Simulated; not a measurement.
# COS: shape, modes and thermochemistry

Aim: relax COS from a cheap starting geometry, then compute its harmonic vibrations to see whether it is a minimum and to get the zero-point energy and entropy.

Program: an electronic-structure code, Gaussian basis. Level of theory: RKS PBE0-D4/def2-TZVP. These are calculated values, not measurements.

Plan: relaxation at PBE0-D4/def2-TZVP; harmonic vibrations at the same level.

1 further run of the same task is left out (set aside as unsound or not needed).

## Step 1: Where the work starts

SMILES `O=C=S`, 3 atoms, charge 0, spin multiplicity 1.

Atoms are counted from 1 here; the program's logs count them from 0.

Bond lengths: O1–C2 1.154 Å, C2–S3 1.538 Å. Angles: O1–C2–S3 179.7°.

Geometry (Å):

```
atom     x (Å)     y (Å)     z (Å)
  O1   0.91769   0.68268   0.57956
  C2   0.09274   0.06630   0.05835
  S3  -1.01043  -0.74898  -0.63791
```

The start is a GFN2-xTB geometry.

## Step 2: Relaxation at PBE0-D4/def2-TZVP

Contents of in.yaml:

```yaml
crystal:
  periodic: [false, false, false]
  atoms:
    - {symbol: O, position_ang: [0.917690, 0.682680, 0.579560]}
    - {symbol: C, position_ang: [0.092740, 0.066300, 0.058350]}
    - {symbol: S, position_ang: [-1.010430, -0.748980, -0.637910]}
basis:
  gaussian: {orbitals: def2-TZVP}
hamiltonian: {xc: pbe0, dispersion: d4}
relax: {f_tol: 0.005, max_steps: 150}
```

Launch:

```
$ dft run in.yaml --threads 2 --pin off --events-out ev --progress --plain --max-ram 32768MiB --backend cpu
```

After this run come: Force constants and modes.

Q: Predict the results of all the runs planned. Wanted: point group; shift from the start; total energy; dispersion term; dipole moment; lowest, highest wavenumber; zero-point energy.

**Answer**, as computed:

| quantity | value |
| --- | --- |
| point group | C∞v |
| steps | 5 |
| shift from the start (rms) | 0.009 Å |
| total energy | -13914.2393 eV |
| dispersion term | -39 meV |
| dipole moment | 0.70 D |
| lowest, highest wavenumber | 539, 2156 cm⁻¹ |
| zero-point energy | 24.7 kJ/mol |
| entropy at 298.15 K | 231.1 J/(mol K) |

What this shows: The atoms moved 0.009 Å (rms) from the start; the bond that changed most is C2–S3, from 1.538 to 1.558 Å. All wavenumbers are real, so the end point is a minimum. The stiffest mode, 2156 cm⁻¹, is a C–O stretch. Harmonic hybrid wavenumbers usually lie a few per cent above measured fundamentals. The largest Mulliken charge, +0.25 e, sits on C2.

**Sources of the measured values.**

Microwave absorption spectroscopy gives ground-state bond lengths of $116 \pm 2$ pm for O–C and $156 \pm 3$ pm for C–S, quoted from earlier work [4]. These margins are unusually wide for microwave work on so small a molecule.

Laser-induced electron diffraction images the molecule within femtoseconds of ionization. For a cold beam of nearly pure ground-state OCS, a fit of scattering theory to the data gives $115 \pm 3$ pm for O–C and $155 \pm 4$ pm for C–S [4]. Both agree with the microwave values within the uncertainties. Freeing the O–S distance in the fit gives 270 pm, which the source takes as a linear molecule without sign of stretching [4].

Infrared spectroscopy of ices gives band positions for OCS in condensed surroundings. The C–O stretch lies at $2049\ \mathrm{cm^{-1}}$ in solid OCS on compact amorphous solid water at 10 K [2], and near $2040\ \mathrm{cm^{-1}}$ for OCS formed in irradiated CO:H$_2$S ice at 6 and 25 K [3]. In irradiated $^{13}$C$^{18}$O:CS$_2$ ice at 7 K, $^{18}$O$^{13}$CS is clearly identified at $1955\ \mathrm{cm^{-1}}$, whereas the $^{18}$OCS feature at $2009\ \mathrm{cm^{-1}}$ overlaps with C$_3$S$_2$ bands [3]. A band at $860\ \mathrm{cm^{-1}}$, seen when OCS and H atoms are codeposited on the water ice at 10 K, is assigned to the C–S stretch [2]. A harmonic calculation on the free molecule should place the C–O stretch higher, because anharmonicity lowers the fundamental by roughly $30\ \mathrm{cm^{-1}}$ and the ice lowers it further.

Infrared measurements in liquid argon give complexation enthalpies, from which energies for the isolated tetrel-bonded complexes are derived with large computed solvation, thermal and zero-point corrections: $-14.1 \pm 0.9$ kJ/mol with trimethylamine and $-13.6 \pm 1.2$ kJ/mol with dimethyl ether [1]. The difference lies within the uncertainties.

The experimental dipole moment, quoted from earlier work, is 0.715 D, described as pointing from O to S [1].

Sources

[1] "A Combined Experimental/Quantum-Chemical Study of Tetrel, Pnictogen, and Chalcogen Bonds of Linear Triatomic Molecules" (2021, doi:10.3390/molecules26226767)
[2] "Successive H-atom addition to solid OCS on compact amorphous solid water" (2021, arXiv:2109.02296)
[3] "Ice origins of OCS and chemistry of CS2-bearing ice mantles" (2024, arXiv:2410.07736)
[4] "Atomic-resolution imaging of carbonyl sulfide by laser-induced electron diffraction" (2019, arXiv:1905.03541)

A printed reference work, monograph reports, for the gas of COS: vibrational band 520 cm⁻¹; vibrational band 859 cm⁻¹; vibrational band 2062 cm⁻¹.

From “Electric Dipole Moments from Stark Effect in Supersonic Expansion: n-Propanol, n-Butanol, and n-Butyl Cyanide”, 2023, pmc:9961461, for the gas of COS: dipole moment 0.715196 ± 0.00001 D.

From CRC Handbook of Chemistry and Physics, for the gas of COS at 298.15 K: entropy 231.6 J/mol/K.

Time and hardware: 3 timed runs behind this (inputs of 3 atoms) took 0.76 to 14 s of wall time each, on 2 threads of AMD EPYC 7R13. For example: PBE0-D4/def2-TZVP relaxation, 6.5 s; PBE0-D4/def2-TZVP vibrational analysis, 14 s. The times give a sense of scale, and aren't a controlled comparison. The hosts were shared with other jobs. The program was a development build.
